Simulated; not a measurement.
# H4NF: structure and electronic properties

Aim: for H4NF, relax cell and atoms and compute bands, density of states and charges.

Method: DFT r2SCAN+D3(BJ), scalar-relativistic, plane waves, PAW.

**Experimental background.**

**Q: Which phase is meant?**
A: The hexagonal wurtzite-type crystal, space group P6₃mc, which is the stable form under ambient conditions.

**Q: What are its lattice constants?**
A: A reference work gives a = 4.39 Å and c = 7.02 Å [5]. These are old values, about 1% and 2% below the usual 4.44 and 7.17 Å, so they are a poor test of a calculated cell.

**Q: What is its enthalpy of formation?**
A: For the crystal formed from the elements at 298.15 K, compiled values are −463.96 kJ/mol [1] and, from an older compilation, −111.6 kcal/mol [3]; the latter is about 3 kJ/mol more negative. Zero-point motion, mainly in the N–H vibrations, makes the measured enthalpy less negative than a static calculation would give, by some tens of kJ/mol.

**Q: What is its standard entropy?**
A: Compiled values at 298.15 K are 71.96 J/(mol K) [1] and 72.0 ± 0.2 J/(mol K) [2]. The second is listed under a cubic phase [2], which does not match the hexagonal structure of the ambient crystal.

**Q: What does X-ray absorption show?**
A: Fluorine K-edge spectra of a commercial powder on fluorine-free carbon tape, recorded in fluorescence yield, have only weak features, including ones at 690.0 and 694.0 eV [4].

Sources

[1] a printed reference work, on standard thermodynamic data of inorganic substances
[2] a printed reference work, on thermochemical data of inorganic compounds
[3] a printed reference work, on heats and free energies of formation of compounds
[4] "Investigation of per- and polyfluoroalkyl substances (PFAS) in soils and sewage sludges by fluorine K-edge XANES spectroscopy and combustion ion chromatography" (2021, doi:10.1007/s11356-021-17838-z)
[5] a printed reference work, on lattice constants of simple ionic crystals

This is context; the session makes no direct comparison.

## Step 1: Starting point

The structure is hexagonal, space group P6_3mc (No. 186). Conventional cell: a = 4.436 Å, b = 4.436 Å, c = 7.158 Å, α = 90.00°, β = 90.00°, γ = 120.00°. Around H (site symmetry 3m) lie 1 N at 1.02 Å. H (site symmetry m) is surrounded by 1 N at 1.02 Å. Around N (site symmetry 3m) lie 4 H at 1.02 Å. Around F (site symmetry 3m) lie 4 H at 1.65 to 1.70 Å.

As a file:

```cif
data_structure
_symmetry_space_group_name_H-M 'P6_3mc'
_symmetry_Int_Tables_number 186
_cell_length_a 4.4360
_cell_length_b 4.4360
_cell_length_c 7.1580
_cell_angle_alpha 90.000
_cell_angle_beta 90.000
_cell_angle_gamma 120.000
_cell_volume 121.98
loop_
_atom_site_label
_atom_site_type_symbol
_atom_site_symmetry_multiplicity
_atom_site_Wyckoff_symbol
_atom_site_fract_x
_atom_site_fract_y
_atom_site_fract_z
_atom_site_occupancy
H1 H 2 b 0.33333 0.66667 0.23080 1
H2 H 6 c 0.45830 0.54170 0.42140 1
N1 N 2 b 0.33333 0.66667 0.37350 1
F1 F 2 b 0.33333 0.66667 0.00000 1
```

The structure comes from the Crystallography Open Database.

## Step 2: A first look at the start

The input, input.yaml:

```yaml
crystal:
  lattice:
    - [4.436, 0.0, 0.0]
    - [-2.218, 3.8416886912, 0.0]
    - [0.0, 0.0, 7.158]
  atoms:
    - { symbol: H, position: [0.3333333333, 0.6666666667, 0.2308] }
    - { symbol: H, position: [0.6666666667, 0.3333333333, 0.7308] }
    - { symbol: H, position: [0.4583, 0.5417, 0.4214] }
    - { symbol: H, position: [0.9166, 0.4583, 0.9214] }
    - { symbol: H, position: [0.4583, 0.9166, 0.4214] }
    - { symbol: H, position: [0.5417, 0.4583, 0.9214] }
    - { symbol: H, position: [0.0834, 0.5417, 0.4214] }
    - { symbol: H, position: [0.5417, 0.0834, 0.9214] }
    - { symbol: "N", position: [0.3333333333, 0.6666666667, 0.3735] }
    - { symbol: "N", position: [0.6666666667, 0.3333333333, 0.8735] }
    - { symbol: F, position: [0.3333333333, 0.6666666667, 0.0] }
    - { symbol: F, position: [0.6666666667, 0.3333333333, 0.5] }
basis:
  ecutwfc: 500
kpoints:
  mp_grid: { grid: [6, 6, 4] }
hamiltonian:
  xc: r2scan
  dispersion: d3bj
scf:
  occupations: { method: gaussian, width: 0.1 }
output:
  forces: true
  stress: true
  eigenvalues: true
```

Started as:

```console
$ dft run input.yaml --threads 4 --pin off --max-ram 10240MiB --backend cpu --events-out ev --progress --plain --runs-dir out
```

The log of the run (excerpt; [...] marks lines left out):

```text
[...]
SCF converged after 6 iterations
Free energy (F): -2522.237903 eV
[...]
E sigma→0 (E₀):  -2522.237903 eV
Fermi energy:    -0.423887 eV
[...]
--- Forces (eV/Å), atoms counted from 1 ---
  atom   1  H     -0.00000000    -0.00000000    -0.80259324
  atom   2  H     -0.00000000     0.00000000    -0.80259324
  atom   3  H      0.65010518    -0.37533840     0.25307631
  atom   4  H      0.65010518     0.37533840     0.25307631
  atom   5  H      0.00000000     0.75067680     0.25307631
  atom   6  H     -0.65010518     0.37533840     0.25307631
  atom   7  H     -0.65010518    -0.37533840     0.25307631
  atom   8  H      0.00000000    -0.75067680     0.25307631
[...]
--- Stress (GPa, compression-positive) ---
        2.169920       0.000000       0.000000
        0.000000       2.169920      -0.000000
        0.000000       0.000000       2.583347
  P = ⅓ Tr σ = 2.3077 GPa (23.077 kbar)
--- Band table (eV; the first three rows and the last of 21) ---
  k-point 0: bands = ["-24.0386", "-23.9313", "-20.2909", "-20.1116", "-9.1328", "-9.1328", "-9.0559", "-9.0440", "-9.0120", "-9.0120", "-4.1338", "-4.0855", "-4.0855", "-4.0471", "-3.9036", "-3.9036", "2.8412", "5.4909", "6.3342", "9.6261", "9.6262", "9.7068", "10.0462", "10.0462"]
[...]
```

Run time: 7.5 s. Hardware: 4 threads of Intel Xeon at 2.50GHz (Skylake/Cascade Lake), shared host; peak memory 0.65 GiB.

Read-out: pressure 2.3 GPa, largest force 0.80 eV/Å, gap on this mesh 6.53 eV. Stress or forces are large, so a loose relaxation on a coarse mesh comes first.

## Step 3: Coarse relaxation

Changes to input.yaml since step 2:

```diff
@@ -31 +31,6 @@
   eigenvalues: true
+relax:
+  adjacent_minimum: "off"
+  f_tol: 0.05
+  max_steps: 80
+  cell: { stress_tol: 0.5 }
```

Started as:

```console
$ dft run input.yaml --threads 4 --pin off --max-ram 10240MiB --backend cpu --events-out ev --progress --plain --runs-dir out
```

The log of the run:

```text
Warning: the engine holds no damping parameters fitted to this dispersion correction and functional, so the run takes those fitted to r2scan beside the three-body term, which d3bj leaves out (hamiltonian.dispersion, under Limitations)
Warning: RAYON_NUM_THREADS=4 ignored (pool sized by the plan → 4); use --threads N
Engine: dft, x86_64-unknown-linux-gnu
Pseudopotentials: kind: paw
Pseudopotential: H, paw, valence charge 1, recommended cutoff 500 eV (meta_gga), H.paw
Pseudopotential: N, paw, valence charge 5, recommended cutoff 500 eV (meta_gga), N.paw
Pseudopotential: F, paw, valence charge 7, recommended cutoff 500 eV (meta_gga), F.paw
Functional definition: r2SCAN
  parameter k0 = 0.174
  parameter k1 = 0.065
  parameter a1 = 4.9479
  exchange = r2scan_x(k0 = k0, k1 = k1, a1 = a1)
  correlation = r2scan_c
Crystal: 12 atoms, lattice volume = 121.985 Å³
Basis set: ecut = 500 eV, 3045 PW (Γ), exchange–correlation on 144×144×216 points (64 copies of the dense FFT grid, shifted against one another)
Bands: 28, of which v1, the nominal top of the filled ones, is band 16 counted from 1 (15 counted from 0)
Symmetry: 12 space group operations
Space group: P63mc (ITA 186), of the structure as read, at distance tolerance 5.0e-5 Å
k-points: 21 of 144 (time reversal used)
Non-local potential: H, projectors of the file, l = 0: 2, l = 1: 1
Non-local potential: N, projectors of the file, l = 0: 2, l = 1: 2, l = 2: 1
Non-local potential: F, projectors of the file, l = 0: 2, l = 1: 2, l = 2: 1
PAW form: soft (Blöchl's): semilocal exchange-correlation on the pseudo side does not see the compensation charge
PAW frozen core: N, regenerated for the run's functional (the file was generated under x = pbe(κ = 0.804, μ = 0.2195149727645171), c = pbe(β = 0.06672455060314922))
PAW frozen core: F, regenerated for the run's functional (the file was generated under x = pbe(κ = 0.804, μ = 0.2195149727645171), c = pbe(β = 0.06672455060314922))
PAW one-centre angular grid: H, 302 points (default); XC on 160 Gauss nodes
PAW one-centre angular grid: N, 302 points (default); XC on 160 Gauss nodes
PAW one-centre angular grid: F, 302 points (default); XC on 160 Gauss nodes
Initial density: superposition of atomic densities (neutral atoms: chi_scale 0, normalization atom), corrected by the library's trained network
Initial wavefunctions: pseudopotential atomic-orbital guess
Functional: x = r2scan, c = r2scan; τ floored in thin density (d = 2e-4 eV/Å³)
SCF iter   1: F=—  HF=-2522.461066 eV  |F-HF|=—  |Δ(HF+E_count)|=         —  Δρ=6.31e-3  dr2=3.87e-2  dr2_τ=6.37e-1  ethr=1.77e-3  ⟨swp⟩=6.2  Hψ=3049  notcnv=0  defer=15
preconditioner: auto → Resta (q_TF=auto, 2.183 Å⁻¹)  ε∞=2.0  [insulator: Δε(μ)=6.740 eV  Ē_g=19.414 eV  σ=0.100 eV  W_gap=1.00  n_scr=22 (ndim 8)  ℏωp=19.0 eV  f_vac=0.363  D(μ)=0.00/eV (n_scr^D=0)  ε∞_Penn≈2.0]
SCF iter   2: F=—  HF=-2522.232739 eV  |F-HF|=—  |Δ(HF+E_count)|=   2.28e-1  Δρ=3.02e-3  dr2=3.32e-3  dr2_τ=8.86e-4  ethr=1.21e-4  ⟨swp⟩=2.0  Hψ=1216  notcnv=0  defer=128
SCF iter   3: F=—  HF=-2522.237193 eV  |F-HF|=—  |Δ(HF+E_count)|=   4.45e-3  Δρ=1.30e-3  dr2=9.38e-4  dr2_τ=1.32e-4  ethr=1.04e-5  ⟨swp⟩=2.5  Hψ=705  notcnv=0  defer=128
SCF iter   4: F=—  HF=-2522.237893 eV  |F-HF|=—  |Δ(HF+E_count)|=   6.99e-4  Δρ=1.89e-4  dr2=2.22e-5  dr2_τ=1.04e-5  ethr=2.93e-6  ⟨swp⟩=2.3  Hψ=767  notcnv=0  defer=128
SCF iter   5: F=—  HF=-2522.237900 eV  |F-HF|=—  |Δ(HF+E_count)|=   7.17e-6  Δρ=3.80e-5  dr2=1.12e-6  dr2_τ=1.63e-7  ethr=6.92e-8  ⟨swp⟩=2.2  Hψ=736  notcnv=0  defer=128
SCF iter   6: F=-2522.237903 eV  HF=-2522.237903 eV  |F-HF|=3.83e-8  |Δ(HF+E_count)|=   3.32e-6  Δρ=9.90e-6  dr2=8.70e-8  dr2_τ=8.30e-9  ethr=3.13e-10  ⟨swp⟩=11.3  Hψ=3641  notcnv=0
SCF 1 converged in 6 iterations: F = -2522.237903 eV  dr2 = 8.70e-8
relax step   1: F+E_penalty+E_count = -2522.23790326 eV  Δ(F+E_penalty+E_count) = +0.000e0 eV  max|allowed force component| = 8.026e-1 eV/Å  Δτ_max = 0.0000 Å  P = +2.308 GPa  Ω = 121.985 Å³  (6 SCF iters, dr2 threshold 1.00e-7 eV, accepted)
Crystal: 12 atoms, lattice volume = 121.987 Å³
Initial density: handed on by an earlier stage of this run
Initial wavefunctions: those handed on with the density
iter 1 solved again at ethr=4.58e-5 eV; its pass at ethr=3.10e-3 eV (dr2=1.47e-2 eV) is discarded
SCF iter   1: F=—  HF=-2522.295099 eV  |F-HF|=—  |Δ(HF+E_count)|=         —  Δρ=3.86e-3  dr2=1.23e-2  dr2_τ=9.65e-3  ethr=4.58e-5  ⟨swp⟩=1.1  Hψ=2470  notcnv=0
preconditioner: auto → Resta (q_TF=auto, 2.183 Å⁻¹)  ε∞=2.0  [insulator: Δε(μ)=6.502 eV  Ē_g=19.186 eV  σ=0.100 eV  W_gap=1.00  n_scr=22 (ndim 8)  ℏωp=19.0 eV  f_vac=0.368  D(μ)=0.00/eV (n_scr^D=0)  ε∞_Penn≈2.0]
SCF iter   2: F=—  HF=-2522.294073 eV  |F-HF|=—  |Δ(HF+E_count)|=   1.03e-3  Δρ=1.22e-3  dr2=7.56e-4  dr2_τ=2.83e-4  ethr=3.85e-5  ⟨swp⟩=2.1  Hψ=848  notcnv=0
SCF iter   3: F=—  HF=-2522.294382 eV  |F-HF|=—  |Δ(HF+E_count)|=   3.08e-4  Δρ=5.25e-4  dr2=1.49e-4  dr2_τ=2.32e-5  ethr=2.36e-6  ⟨swp⟩=1.7  Hψ=708  notcnv=0
SCF iter   4: F=—  HF=-2522.294475 eV  |F-HF|=—  |Δ(HF+E_count)|=   9.34e-5  Δρ=8.82e-5  dr2=4.27e-6  dr2_τ=5.52e-7  ethr=4.67e-7  ⟨swp⟩=2.3  Hψ=927  notcnv=0
SCF iter   5: F=—  HF=-2522.294477 eV  |F-HF|=—  |Δ(HF+E_count)|=   1.58e-6  Δρ=5.41e-5  dr2=2.62e-6  dr2_τ=2.23e-7  ethr=3.75e-9  ⟨swp⟩=8.2  Hψ=2920  notcnv=0
SCF iter   6: F=-2522.294477 eV  HF=-2522.294477 eV  |F-HF|=3.68e-9  |Δ(HF+E_count)|=   7.79e-8  Δρ=1.01e-5  dr2=1.03e-7  dr2_τ=4.95e-9  ethr=3.75e-9  ⟨swp⟩=3.0  Hψ=1995  notcnv=0
SCF 2 converged in 6 iterations: F = -2522.294477 eV  dr2 = 1.03e-7
relax step   2: F+E_penalty+E_count = -2522.29447665 eV  Δ(F+E_penalty+E_count) = -5.657e-2 eV  max|allowed force component| = 2.881e-1 eV/Å  Δτ_max = 0.0135 Å  P = +0.621 GPa  Ω = 121.987 Å³  energy of the carried Pulay correction = -1.700e-6 eV  (6 SCF iters, dr2 threshold 1.20e-6 eV, accepted)
Crystal: 12 atoms, lattice volume = 120.701 Å³
Basis set: ecut = 500 eV, 3027 PW (Γ), exchange–correlation on 144×144×216 points (64 copies of the dense FFT grid, shifted against one another)
iter 1 solved again at ethr=1.32e-5 eV; its pass at ethr=3.10e-3 eV (dr2=4.23e-3 eV) is discarded
SCF iter   1: F=—  HF=-2522.302382 eV  |F-HF|=—  |Δ(HF+E_count)|=         —  Δρ=2.10e-3  dr2=3.99e-3  dr2_τ=8.64e-3  ethr=1.32e-5  ⟨swp⟩=2.9  Hψ=2887  notcnv=0
preconditioner: auto → Resta (q_TF=auto, 2.187 Å⁻¹)  ε∞=2.0  [insulator: Δε(μ)=6.549 eV  Ē_g=19.228 eV  σ=0.100 eV  W_gap=1.00  n_scr=22 (ndim 8)  ℏωp=19.1 eV  f_vac=0.362  D(μ)=0.00/eV (n_scr^D=0)  ε∞_Penn≈2.0]
SCF iter   2: F=—  HF=-2522.306700 eV  |F-HF|=—  |Δ(HF+E_count)|=   4.32e-3  Δρ=1.29e-3  dr2=9.96e-4  dr2_τ=1.48e-4  ethr=1.25e-5  ⟨swp⟩=2.0  Hψ=1080  notcnv=0
SCF iter   3: F=—  HF=-2522.306762 eV  |F-HF|=—  |Δ(HF+E_count)|=   6.20e-5  Δρ=4.57e-4  dr2=2.09e-4  dr2_τ=2.15e-5  ethr=3.11e-6  ⟨swp⟩=2.2  Hψ=762  notcnv=0
SCF iter   4: F=—  HF=-2522.306835 eV  |F-HF|=—  |Δ(HF+E_count)|=   7.33e-5  Δρ=1.23e-4  dr2=1.29e-5  dr2_τ=3.23e-6  ethr=6.54e-7  ⟨swp⟩=2.8  Hψ=911  notcnv=0
SCF iter   5: F=-2522.306845 eV  HF=-2522.306842 eV  |F-HF|=2.81e-6  |Δ(HF+E_count)|=   7.41e-6  Δρ=3.96e-5  dr2=1.05e-6  dr2_τ=1.65e-7  ethr=3.75e-9  ⟨swp⟩=5.3  Hψ=3091  notcnv=0
SCF 3 converged in 5 iterations: F = -2522.306845 eV  dr2 = 1.05e-6
relax step   3: F+E_penalty+E_count = -2522.30684503 eV  Δ(F+E_penalty+E_count) = -1.237e-2 eV  max|allowed force component| = 2.767e-2 eV/Å  Δτ_max = 0.0120 Å  P = +0.019 GPa  Ω = 120.701 Å³  energy of the carried Pulay correction = +9.601e-4 eV  (5 SCF iters, dr2 threshold 1.20e-6 eV, accepted)
Initial wavefunctions: pseudopotential atomic-orbital guess (no wavefunctions were taken with the density)
iter 1 solved again at ethr=1.06e-7 eV; its pass at ethr=3.10e-3 eV (dr2=3.39e-5 eV) is discarded
SCF iter   1: F=—  HF=-2522.305853 eV  |F-HF|=—  |Δ(HF+E_count)|=         —  Δρ=4.85e-5  dr2=1.11e-6  dr2_τ=9.42e-7  ethr=1.06e-7  ⟨swp⟩=3.1  Hψ=4533  notcnv=0
preconditioner: auto → Resta (q_TF=auto, 2.187 Å⁻¹)  ε∞=2.0  [insulator: Δε(μ)=6.584 eV  Ē_g=19.234 eV  σ=0.100 eV  W_gap=1.00  n_scr=22 (ndim 8)  ℏωp=19.1 eV  f_vac=0.364  D(μ)=0.00/eV (n_scr^D=0)  ε∞_Penn≈2.0]
SCF iter   2: F=—  HF=-2522.305862 eV  |F-HF|=—  |Δ(HF+E_count)|=   9.18e-6  Δρ=2.69e-5  dr2=4.08e-7  dr2_τ=1.20e-7  ethr=3.46e-9  ⟨swp⟩=2.2  Hψ=895  notcnv=0
SCF iter   3: F=—  HF=-2522.305864 eV  |F-HF|=—  |Δ(HF+E_count)|=   1.46e-6  Δρ=3.62e-6  dr2=1.28e-8  dr2_τ=1.82e-9  ethr=1.27e-9  ⟨swp⟩=2.0  Hψ=882  notcnv=0
SCF iter   4: F=-2522.305864 eV  HF=-2522.305864 eV  |F-HF|=7.65e-10  |Δ(HF+E_count)|=   2.13e-8  Δρ=2.58e-6  dr2=4.64e-9  dr2_τ=5.55e-10  ethr=3.75e-11  ⟨swp⟩=7.1  Hψ=2598  notcnv=0
SCF 4 converged in 4 iterations: F = -2522.305864 eV  dr2 = 4.64e-9
relax step   4: F+E_penalty+E_count = -2522.30586367 eV  Δ(F+E_penalty+E_count) = +9.814e-4 eV  max|allowed force component| = 2.830e-2 eV/Å  Δτ_max = 0.0000 Å  P = +0.015 GPa  Ω = 120.701 Å³  stress off target by 2.99e-2 GPa  SCF on the basis re-selected at this cell (its energy is not comparable with the rows above)  (4 SCF iters)
basis re-selected at this cell: Δ(F+E_penalty+E_count) = +9.814e-4 eV, ΔP = -0.004 GPa vs the last step (what re-selecting the basis moved, of the pressure what is left beyond the Pulay correction that the steps carried, after the strain that the cell walked since its last selection, with what the two solves' SCF thresholds leave and, on support functions, any second-order correction that the steps lacked; it is no measure of the basis error at this ecutwfc). This SCF's stress stands 2.99e-2 GPa from its target on what of the cell is left free (relax.cell.stress_tol is 5.00e-1 GPa) and its largest allowed force component is 2.83e-2 eV/Å (relax.f_tol is 5.00e-2 eV/Å): within both
SCF converged after 4 iterations
Free energy (F): -2522.305864 eV
Harris-Foulkes:  -2522.305864 eV  (|F-HF|=7.65e-10)
Internal energy: -2522.305864 eV  (E = F + TS)
E sigma→0 (E₀):  -2522.305864 eV
Fermi energy:    -0.409651 eV
--- Per-component energies (eV) ---
  E_band       = -330.238631
  E_kinetic    = 794.113413
  E_local      = -2698.406883  (includes V_loc(G=0)·N_el)
  E_nonlocal   = 249.801806
  E_hartree    = 990.562940
  E_xc         = -349.327972
  E_vxc        = -506.055783  (∫ρ·V_xc dr)
  E_paw        = -669.778547  (= ΣΔE_a)
  E_vpaw       = -185.711562  (= ΣTr[D̂ρ^β])
  E_aug_tail   = -0.001404  (compensation charges beyond the density's cutoff)
  E_vtau       = 34.893723  (kinetic-family band-sum trace: ∫τ·v_τ [+ j·A + Jᵃ·Aᵃ] dr)
  E_ewald      = -838.935911
  E_disp       = -0.211395  (pairwise vdW)
  E_core_change = -0.121912  (= ΣΔE_core)
  E_smearing   = -0.000000  (= −TS)
  E_closure    = 0.000000  (closes the sum)
  Σ components = -2522.305864   (vs F -2522.305864, Δ=0.00e0)
--- Forces (eV/Å), atoms counted from 1 ---
  atom   1  H      0.00000000     0.00000000     0.01306212
  atom   2  H      0.00000000    -0.00000000     0.01306212
  atom   3  H      0.02451083    -0.01415133     0.00243438
  atom   4  H      0.02451083     0.01415133     0.00243438
  atom   5  H      0.00000000     0.02830267     0.00243438
  atom   6  H     -0.02451083     0.01415133     0.00243438
  atom   7  H     -0.02451083    -0.01415133     0.00243438
  atom   8  H      0.00000000    -0.02830267     0.00243438
  atom   9  N      0.00000000     0.00000000    -0.00269163
  atom  10  N      0.00000000    -0.00000000    -0.00269163
  atom  11  F      0.00000000     0.00000000    -0.01758734
  atom  12  F      0.00000000    -0.00000000    -0.01758734
  max |Σ_I F_I| component: 1.73e-4 eV/Å
--- Stress (GPa, compression-positive) ---
        0.029853       0.000000      -0.000000
        0.000000       0.029853      -0.000000
       -0.000000      -0.000000      -0.015410
  P = ⅓ Tr σ = 0.0148 GPa (0.148 kbar)
--- Band table (eV; the first three rows and the last of 21) ---
  k-point 0: bands = ["-24.1769", "-24.0823", "-19.8585", "-19.6889", "-8.8781", "-8.8781", "-8.7426", "-8.7426", "-8.7399", "-8.7339", "-4.2162", "-4.1552", "-4.1552", "-4.1298", "-3.9582", "-3.9582", "2.8826", "5.5796", "6.3957", "9.6576", "9.7082", "9.7082", "10.0946", "10.0946", "10.8676", "10.9545", "10.9545", "12.4584"]
  k-point 1: bands = ["-24.1634", "-24.0965", "-19.8336", "-19.7137", "-8.8589", "-8.8589", "-8.7631", "-8.7631", "-8.7306", "-8.7265", "-4.2306", "-4.1711", "-4.1260", "-4.1260", "-3.9867", "-3.9867", "3.1627", "4.8387", "7.2266", "9.4240", "9.7548", "9.7548", "10.0247", "10.0247", "11.1821", "11.1866", "11.1866", "11.9848"]
  k-point 2: bands = ["-24.1303", "-24.1303", "-19.7736", "-19.7736", "-8.8116", "-8.8116", "-8.8116", "-8.8116", "-8.7201", "-8.7201", "-4.2284", "-4.2284", "-4.0560", "-4.0560", "-4.0560", "-4.0560", "3.8911", "3.8911", "8.4612", "8.4612", "9.8786", "9.8786", "9.8786", "9.8786", "11.6957", "11.6957", "11.8223", "11.8223"]
  k-point 20: bands = ["-24.0616", "-24.0616", "-19.8991", "-19.8991", "-9.0548", "-9.0548", "-8.9115", "-8.9115", "-8.4846", "-8.4846", "-4.4673", "-4.4673", "-3.8649", "-3.8649", "-3.8117", "-3.8117", "5.8745", "5.8745", "7.0101", "7.0101", "8.0862", "8.0862", "9.9881", "9.9881", "10.2867", "10.2867", "11.5637", "11.5637"]
--- Relaxed structure (3 steps of the walk, 3 accepted, 1 SCFs on fresh bases) ---
  F+E_penalty+E_count = -2522.30586367 eV   max|allowed force component| = 2.830e-2 eV/Å   (the final SCF, on the basis selected at the relaxed cell)
  cell:  # Å, volume = 120.7005 Å³
    - [4.4181393305198196, 0.0, 2.8710822826074073e-35]
    - [-2.2090696652599098, 3.826220897689336, -1.4355411413037036e-35]
    - [4.632823935723875e-35, 0.0, 7.140026097227532]
  atoms:
    - { symbol: H, position: [0.3333333333333333, 0.6666666666666666, 0.22828743553913744] }
    - { symbol: H, position: [0.6666666666666666, 0.3333333333333333, 0.7282874355391374] }
    - { symbol: H, position: [0.4613936706977003, 0.5386063293022997, 0.422691183697292] }
    - { symbol: H, position: [0.9227873413954005, 0.46139367069770026, 0.9226911836972921] }
    - { symbol: H, position: [0.46139367069770026, 0.9227873413954005, 0.422691183697292] }
    - { symbol: H, position: [0.5386063293022996, 0.46139367069770026, 0.9226911836972921] }
    - { symbol: H, position: [0.07721265860459936, 0.5386063293022997, 0.422691183697292] }
    - { symbol: H, position: [0.5386063293022996, 0.07721265860459932, 0.9226911836972921] }
    - { symbol: N, position: [0.3333333333333333, 0.6666666666666666, 0.37417665509597814] }
    - { symbol: N, position: [0.6666666666666666, 0.3333333333333333, 0.8741766550959783] }
    - { symbol: F, position: [0.3333333333333333, 0.6666666666666666, -0.0020376417269914286] }
    - { symbol: F, position: [0.6666666666666666, 0.3333333333333333, 0.4979623582730086] }
```

Wall time 33 s (4 threads of Intel Xeon at 2.50GHz (Skylake/Cascade Lake), shared host); peak memory 0.68 GiB.

Relaxation path:

```
step  energy from step 1 (eV/cell)  largest force component (eV/Å)  pressure (GPa)  volume (Å³)
   1                        0.0000                          0.8026            2.31       121.98
   2                       -0.0566                          0.2881            0.62       121.99
   3                       -0.0689                          0.0277            0.02       120.70
   4                       -0.0680                          0.0283            0.01       120.70
```

Step 1 is the start. Step 4 repeats the geometry before it on a plane-wave basis chosen anew for that cell, so its energy need not be comparable with the rows above.

|  | before | after | change |
| --- | --- | --- | --- |
| a (Å) | 4.436 | 4.418 | -0.4 % |
| b (Å) | 4.436 | 4.418 | -0.4 % |
| c (Å) | 7.158 | 7.140 | -0.3 % |
| volume (Å³/atom) | 10.17 | 10.06 | -1.1 % |
| shortest distance (Å) | 1.020 | 1.039 | +1.9 % |
| space group (0.01 Å) | P6_3mc | P6_3mc | same |

Forces and stress were held to the start's 12 operations: a distortion of lower symmetry was not tested.

[end of part 1 of 3]
